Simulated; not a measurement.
# PtSe2: relaxation and properties

The task, for PtSe2: find the equilibrium cell, compute bands, density of states and charges and compare with the cell as listed.

The COD entry's cell or inner coordinates are ideal or old and differ from later refinements, so a difference from it is no clean test against experiment.

Computed with an electronic-structure code (DFT PBEsol+D3(BJ), scalar-relativistic, plane waves, PAW, unless a step's input says otherwise).

**Experimental background.**

Angle-resolved photoemission on a single crystal, cleaved in situ and held at 20 K, shows a type-II Dirac point on the Γ–A line. It lies 1.48 eV below the Fermi level at kz = 0.37 c*, where c* = 2π/c, and the cone is strongly tilted along the out-of-plane direction [1].

X-ray photoelectron spectroscopy places the main Pt 4f component, assigned to PtSe₂, at about 72.3 eV in films made by selenising platinum layers 0.5 nm [4] and 5 nm [2] thick. Both spectra also contain smaller contributions from oxides and unreacted metal [2, 4]. A film grown by metal-organic chemical vapour deposition gives 73.3 eV, with C 1s as the charge reference [5]. The two positions differ by 1.0 eV, so the absolute binding energy is less certain than either figure suggests.

Raman spectroscopy at room temperature gives the in-plane Eg mode at about 175 cm⁻¹ and the out-of-plane A1g mode at 205 cm⁻¹ in a bulk crystal [1]. Selenised films give about 176 and 210 cm⁻¹, the Eg mode rising slightly as the film becomes thinner [2]. Rounded positions near 200 and 300 cm⁻¹, given for Eg and A1g in bulk and atomically thin samples [3], conflict with these measurements and should not be used for comparison. Anharmonicity and thermal expansion should put the room-temperature frequencies slightly below those of a static harmonic calculation.

A weaker feature near 230 cm⁻¹ in selenised films is attributed to a longitudinal optical mode by analogy with related layered compounds [2]. In the film from 0.5 nm of platinum it resolves into peaks near 230 and 237 cm⁻¹, assigned jointly to the A2u and Eu longitudinal modes [4].

Low-frequency Raman and coherent phonon spectroscopy follow the layer-breathing modes of films grown by molecular beam epitaxy on ZnO(0001). Through a linear chain model, these yield C33 = 31.8 ± 0.95 GPa and, extrapolated to the bulk, a cross-plane longitudinal sound velocity of 1873 ± 42 m/s [6].

Sources

[1] "Experimental evidence of type-II Dirac fermions in PtSe2" (2017, arXiv:1703.04242)
[2] "High-performance hybrid electronic devices from layered PtSe2 films grown at low temperature" (2016, arXiv:1606.08673)
[3] "Atomically thin noble metal dichalcogenide: a broadband mid-infrared semiconductor" (2018, doi:10.1038/s41467-018-03935-0)
[4] "Raman Characterization of Platinum Diselenide Thin Films" (2015, arXiv:1512.09317)
[5] "Metal-Organic Chemical Vapor Deposition of PtSe2" (2023, arXiv:2301.13709)
[6] "Phonon dynamics and thermal conductivity of PtSe2 thin films: Impact of crystallinity and film thickness on heat dissipation" (2021, arXiv:2111.13395)

The values used for the comparison:

“Precise Layer-Dependent Electronic Structure of MBE-Grown PtSe2”, 2021, arxiv:2105.03334 quotes, for a bulk crystal of PtSe2: lattice constant a 3.727 Å.

From a printed reference work, data compilation, for a bulk crystal of PtSe2: lattice constant c 5.0813 Å.

The runs below are set against these values where they give the same quantity.

**1. Starting point**

The structure is trigonal, space group P-3m1 (No. 164). Conventional cell: a = 3.724 Å, b = 3.724 Å, c = 5.062 Å, α = 90.00°, β = 90.00°, γ = 120.00°. Pt (site symmetry -3m) is surrounded by 6 Se at 2.49 Å. Se (site symmetry 3m) has 3 Pt at 2.49 Å as nearest neighbours.

As a file:

```
CELL_PARAMETERS angstrom
3.72400 0.00000 0.00000
-1.86200 3.22508 0.00000
0.00000 0.00000 5.06200
ATOMIC_POSITIONS crystal
Pt 0.00000 0.00000 0.00000
Se 0.33333 0.66667 0.25000
Se 0.66667 0.33333 0.75000
```

Source of the structure: the Crystallography Open Database.

**2. Probe: one point at the start**

The input, input.yaml:

```yaml
crystal:
  lattice:
    - [3.724, 0.0, 0.0]
    - [-1.862, 3.2250786037, 0.0]
    - [0.0, 0.0, 5.062]
  atoms:
    - { symbol: Pt, position: [0.0, 0.0, 0.0] }
    - { symbol: Se, position: [0.3333333333, 0.6666666667, 0.25] }
    - { symbol: Se, position: [0.6666666667, 0.3333333333, 0.75] }
basis:
  ecutwfc: 420
kpoints:
  mp_grid: { grid: [6, 6, 4] }
hamiltonian:
  xc: pbesol
  dispersion: d3bj
scf:
  occupations: { method: gaussian, width: 0.1 }
output:
  forces: true
  stress: true
  eigenvalues: true
```

Run with:

```sh
dft run input.yaml --threads 1 --pin off --max-ram 2560MiB --backend cpu --events-out ev --progress --plain --runs-dir out
```

Output (excerpt; [...] marks lines left out):

```text
[...]
SCF converged after 6 iterations
Free energy (F): -23234.731847 eV
[...]
E sigma→0 (E₀):  -23234.728903 eV
Entropy (-TS):   -0.005888 eV (-1.963 meV/atom)
Fermi energy:    13.161845 eV
[...]
--- Forces (eV/Å), atoms counted from 1 ---
  atom   1  Pt    -0.00000000    -0.00000000     0.00000000
  atom   2  Se     0.00000000     0.00000000     0.33391763
  atom   3  Se     0.00000000    -0.00000000    -0.33391763
[...]
--- Stress (GPa, compression-positive) ---
       -0.831934      -0.000000       0.000000
       -0.000000      -0.831934       0.000000
       -0.000000       0.000000      -2.364134
  P = ⅓ Tr σ = -1.3427 GPa (-13.427 kbar)
--- Band table (eV; the first three rows and the last of 24) ---
[...]
```

It took 1.3 s on 1 thread of Intel Xeon 6975P-C (Granite Rapids), shared host; peak memory 0.4 GiB.

From the probe: pressure -1.3 GPa, largest force 0.33 eV/Å, gap on this mesh none (metal). The gap decides the next run's mesh: 12×12×8 points.

[end of part 1 of 3]
